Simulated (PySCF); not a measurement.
**One shape, several levels: singlet [NO2]+**

Wanted: a comparison of 6 runs (SVWN5/STO-6G, MP2/STO-6G, CCSDT(Q)/STO-6G, NEVPT2(2,2)/STO-6G, QCISD(T)/STO-6G, FCI/STO-6G) of singlet [NO2]+. 

The results are computed with PySCF 2.14.0.

17 further runs of the same task are left out: 7 that didn't finish, 10 set aside as unsound or not needed.

**Experimental background.**

Nitrogen dioxide is a bent molecule. In the gas phase, a compiled structure gives an N–O bond length of 1.188 ± 0.005 Å and an O–N–O angle of 134.10 ± 0.25° [4].

Its compiled enthalpy of formation from the elements, for the ideal gas at 0 K, is 8.59 ± 0.2 kcal/mol [1]. At 298 K, reference works give 34.23 ± 0.5 kJ/mol [2] and 7.93 kcal/mol [3]. The second of these is about 33 kJ/mol, so the two differ by roughly 1 kJ/mol, more than the uncertainty attached to the first. The molar heat capacity of the gas at constant volume is listed as 6.9 cal/(mol K) at room temperature [8].

The first adiabatic ionisation energy is 9.586 ± 0.002 eV [6] and the electron affinity 2.273 eV [7], both compiled values. The gas-phase proton affinity is tabulated as 591.0 kJ/mol [5]. For the oxygen 1s level, a compilation of gas-phase photoelectron data gives a binding energy of 541.3 eV [11].

The permanent electric dipole moment is listed as 0.316 × 10⁻¹⁸ esu cm, and the mean polarisability volume as 30.2 × 10⁻²⁵ cm³ [9].

In the near infrared, the ν₁+3ν₃ combination band of the main isotopologue, ¹⁶O¹⁴N¹⁶O, is centred at 5984.7 cm⁻¹, a value quoted from earlier work [10]. The same band of ¹⁸O¹⁴N¹⁸O was first observed at 5854 cm⁻¹, with a Fourier-transform spectrometer coupled to an optical cavity that lengthens the absorption path [10]. That measurement was made at room temperature on a gas mixture at a total pressure of 8.2 mbar, prepared by oxygen exchange between NO₂ and H₂¹⁸O [10]. Replacing both oxygen atoms thus lowers the band centre by about 131 cm⁻¹. Because of anharmonicity, both centres lie below the corresponding sums of harmonic wavenumbers.

Sources

[1] a printed reference work, on enthalpies of formation of small gas molecules
[2] a printed reference work, on thermodynamic properties of minerals and nitrogen compounds
[3] a printed reference work, on thermochemical properties of nickel, niobium and nitrogen compounds
[4] a printed reference work, on bond lengths and angles of inorganic molecules
[5] a printed reference work, on gas-phase proton affinities and ionisation energies
[6] a printed reference work, on ionisation energies of gas-phase atoms and small molecules
[7] a printed reference work, on electron affinities and ionization of atoms and molecules
[8] a printed reference work, on kinetic theory and specific heats of gases
[9] a printed reference work, on physical properties of adsorbate gases and vapors
[10] "Experimental observation of the ν1+3ν3 combination bands of 16O14N18O and 18O14N18O in the near infrared spectral region" (2024, doi:10.1016/j.heliyon.2024.e24853)
[11] a printed reference work, on core-level binding energies from photoelectron spectroscopy

The runs below aren't set against these values.

**1. Starting point**

[NO2]+ has 3 atoms, charge +1, and is taken as a singlet. SMILES of the parent species: `[O]N=O`. The shape is that of a PBE0-D4/def2-TZVP optimisation. That shape belongs to the parent species and isn't relaxed for this state.

Bond lengths: O1–N2 1.183 Å, N2–O3 1.183 Å. Angles: O1–N2–O3 134.8°.

**2. The energy at SVWN5/STO-6G (run 1)**

run.py

```python
from pyscf import gto, dft

system = gto.Mole()
system.atom = [
    ('O', (0.209760, -1.082190, 0.000620)),
    ('N', (-0.265470, -0.009110, -0.145890)),
    ('O', (0.055690, 1.091300, 0.145270)),
]
system.spin = 0
system.verbose = 3
system.basis = 'sto-6g'
system.max_memory = 1860
system.charge = 1
system.build()

ks = dft.RKS(system)
ks.xc = 'svwn'
ks.conv_tol = 1e-10
ks.grids.level = 5
ks.kernel()
if not ks.converged:
    ks = ks.newton().run(ks.mo_coeff, ks.mo_occ)

e_final = ks.e_tot
print('E(%s) = %.9f' % ('SVWN5', e_final))
```

On the command line:

```bash
$ OMP_NUM_THREADS=1 python run.py
```

Output:

```text
converged SCF energy = -202.370125231991
E(SVWN5) = -202.370125232
```

Wall time 1.9 s (1 thread of Arm Neoverse V1, shared host); peak memory 0.13 GiB.

**3. The energy at MP2/STO-6G (run 2)**

input.py

```python
from pyscf import gto, mp

mol = gto.M(
    atom='''
O        0.209760      -1.082190       0.000620
N       -0.265470      -0.009110      -0.145890
O        0.055690       1.091300       0.145270
''',
    charge=1,
    verbose=4,
    basis='sto-6g',
    max_memory=1860,
)

myscf = mol.RHF()
myscf.conv_tol = 1e-10
myscf.kernel()
if not myscf.converged:
    myscf = myscf.newton().run(myscf.mo_coeff, myscf.mo_occ)

pt = mp.MP2(myscf, frozen=3).run()
energy = pt.e_tot
print('E = %.10f Eh' % energy)
```

On the command line:

```bash
$ OMP_NUM_THREADS=1 python input.py
```

Output:

```text
PySCF version 2.14.0

[INPUT] num. atoms = 3
[INPUT] num. electrons = 22
[INPUT] charge = 1
[INPUT] spin (= nelec alpha-beta = 2S) = 0
[INPUT] symmetry False subgroup None
[INPUT] Mole.unit = angstrom
[INPUT] Symbol           X                Y                Z      unit          X                Y                Z       unit  Magmom
[INPUT]  1 O      0.209760000000  -1.082190000000   0.000620000000 AA    0.396388951889  -2.045042714743   0.001171630197 Bohr   0.0
[INPUT]  2 N     -0.265470000000  -0.009110000000  -0.145890000000 AA   -0.501665594288  -0.017215404995  -0.275692144313 Bohr   0.0
[INPUT]  3 O      0.055690000000   1.091300000000   0.145270000000 AA    0.105238847877   2.062258119738   0.274520514116 Bohr   0.0

[... 46 lines left out ...]
converged SCF energy = -202.846331469646
[... 1 line left out ...]
******** <class 'pyscf.mp.mp2.RMP2'> ********
nocc = 8, nmo = 12
frozen orbitals 3
E(RMP2) = -203.159992659286  E_corr = -0.313661189639225
E(SCS-RMP2) = -203.146528039577  E_corr = -0.300196569930698
E_corr(same-spin) = -0.0879194511188909
E_corr(oppo-spin) = -0.225741738520334
E = -203.1599926593 Eh
```

Run time: 0.82 s. Hardware: 1 thread of Arm Neoverse V1, shared host; peak memory 0.12 GiB.

Runs 3 to 4 aren't shown in full; the table further down has their settings and results.

**4. The energy at QCISD(T)/STO-6G (run 5)**

calc.py

```python
from pyscf import gto, cc

system = gto.Mole()
system.atom = 'O 0.209760 -1.082190 0.000620; N -0.265470 -0.009110 -0.145890; O 0.055690 1.091300 0.145270'
system.basis = 'sto-6g'
system.verbose = 4
system.charge = 1
system.spin = 0
system.max_memory = 1860
system.build()

hf = system.RHF()
hf.conv_tol = 1e-10
hf.kernel()
if not hf.converged:
    hf = hf.newton().run(hf.mo_coeff, hf.mo_occ)

mycc = cc.QCISD(hf, frozen=3)
mycc.kernel()
e_t = mycc.qcisd_t()
energy = mycc.e_tot + e_t
print('Final energy', energy)
```

On the command line:

```bash
$ OMP_NUM_THREADS=1 python calc.py
```

Output:

```text
PySCF version 2.14.0

[INPUT] num. atoms = 3
[INPUT] num. electrons = 22
[INPUT] charge = 1
[INPUT] spin (= nelec alpha-beta = 2S) = 0
[INPUT] symmetry False subgroup None
[INPUT] Mole.unit = angstrom
[INPUT] Symbol           X                Y                Z      unit          X                Y                Z       unit  Magmom
[INPUT]  1 O      0.209760000000  -1.082190000000   0.000620000000 AA    0.396388951889  -2.045042714743   0.001171630197 Bohr   0.0
[INPUT]  2 N     -0.265470000000  -0.009110000000  -0.145890000000 AA   -0.501665594288  -0.017215404995  -0.275692144313 Bohr   0.0
[INPUT]  3 O      0.055690000000   1.091300000000   0.145270000000 AA    0.105238847877   2.062258119738   0.274520514116 Bohr   0.0

[... 46 lines left out ...]
converged SCF energy = -202.846331469646
[... 11 lines left out ...]
Init t2, MP2 energy = -203.159992736527  E_corr(MP2) -0.313661266880811
[... 15 lines left out ...]
QCISD converged
[... 2 lines left out ...]
Final energy -203.1602008955772
```

Wall time 0.97 s (1 thread of Arm Neoverse V1, shared host); peak memory 0.12 GiB.

**5. The energy at FCI/STO-6G (run 6)**

start.xyz

```xyz
3

O      0.209760    -1.082190     0.000620
N     -0.265470    -0.009110    -0.145890
O      0.055690     1.091300     0.145270
```

input.py

```python
from pyscf import gto, scf, mcscf
from pyscf import fci

molecule = gto.M(
    atom='start.xyz',
    verbose=3,
    charge=1,
    basis='sto-6g',
    max_memory=1860,
)

hf = scf.RHF(molecule)
hf.conv_tol = 1e-10
hf.kernel()
if not hf.converged:
    hf = hf.newton().run(hf.mo_coeff, hf.mo_occ)

cas = mcscf.CASCI(hf, hf.mo_coeff.shape[-1] - 3, (molecule.nelec[0] - 3, molecule.nelec[1] - 3))  # full CI above the frozen core
cas.fcisolver = fci.direct_spin0.FCI(molecule)  # even spin states alone
cas.kernel()
print('<S^2> = %.4f' % cas.fcisolver.spin_square(cas.ci, cas.ncas, cas.nelecas)[0])
energy = cas.e_tot
print('E = %.10f Eh' % energy)
```

On the command line:

```bash
$ OMP_NUM_THREADS=1 python input.py
```

Output:

```text
converged SCF energy = -202.846331469646
CASCI E = -203.158369149020  E(CI) = -75.8721831966946  S^2 = 0.0000000
<S^2> = 0.0000
E = -203.1583691490 Eh
```

Run time: 5.4 s. Hardware: 1 thread of Arm Neoverse V1, shared host; peak memory 0.17 GiB.

**6. Overview of the runs**

| run | level | integration grid | frozen core orbitals | energy (Eh) | HOMO energy (eV) | LUMO energy (eV) | HOMO–LUMO gap (eV) | wall time |
| --- | --- | --- | --- | --- | --- | --- | --- | --- |
| 1 | SVWN5/STO-6G | 5 | – | -202.370125 | -18.04 | -15.22 | 2.83 | 1.9 s |
| 2 | MP2/STO-6G | – | 3 | -203.159993 | -23.20 | -9.55 | 13.65 | 0.82 s |
| 3 | CCSDT(Q)/STO-6G | – | 3 | -203.158136 | -23.20 | -9.55 | 13.65 | 2.1 s |
| 4 | NEVPT2(2,2)/STO-6G | – | – | -203.110043 | -23.20 | -9.55 | 13.65 | 0.93 s |
| 5 | QCISD(T)/STO-6G | – | 3 | -203.160201 | -23.20 | -9.55 | 13.65 | 0.97 s |
| 6 | FCI/STO-6G | – | 3 | -203.158369 | -23.20 | -9.55 | 13.65 | 5.4 s |

**7. Outcome**

```
                                          quantity          value
                               run 6: total energy  -203.15837 Eh
        run 6: HOMO energy (Hartree–Fock orbitals)      -23.20 eV
        run 6: LUMO energy (Hartree–Fock orbitals)       -9.55 eV
      run 6: HOMO–LUMO gap (Hartree–Fock orbitals)       13.65 eV
run 6: correlation energy (3 core orbitals frozen)     -312.0 mEh
```

In words: Against full CI in this basis: MP2 -1.6 mEh; CCSDT(Q) +0.2 mEh; QCISD(T) -1.8 mEh. In runs 1, 2, 3, 4, 5, 6 the basis is minimal, so the values are rough. All runs together took 12 s, the longest 5.4 s.
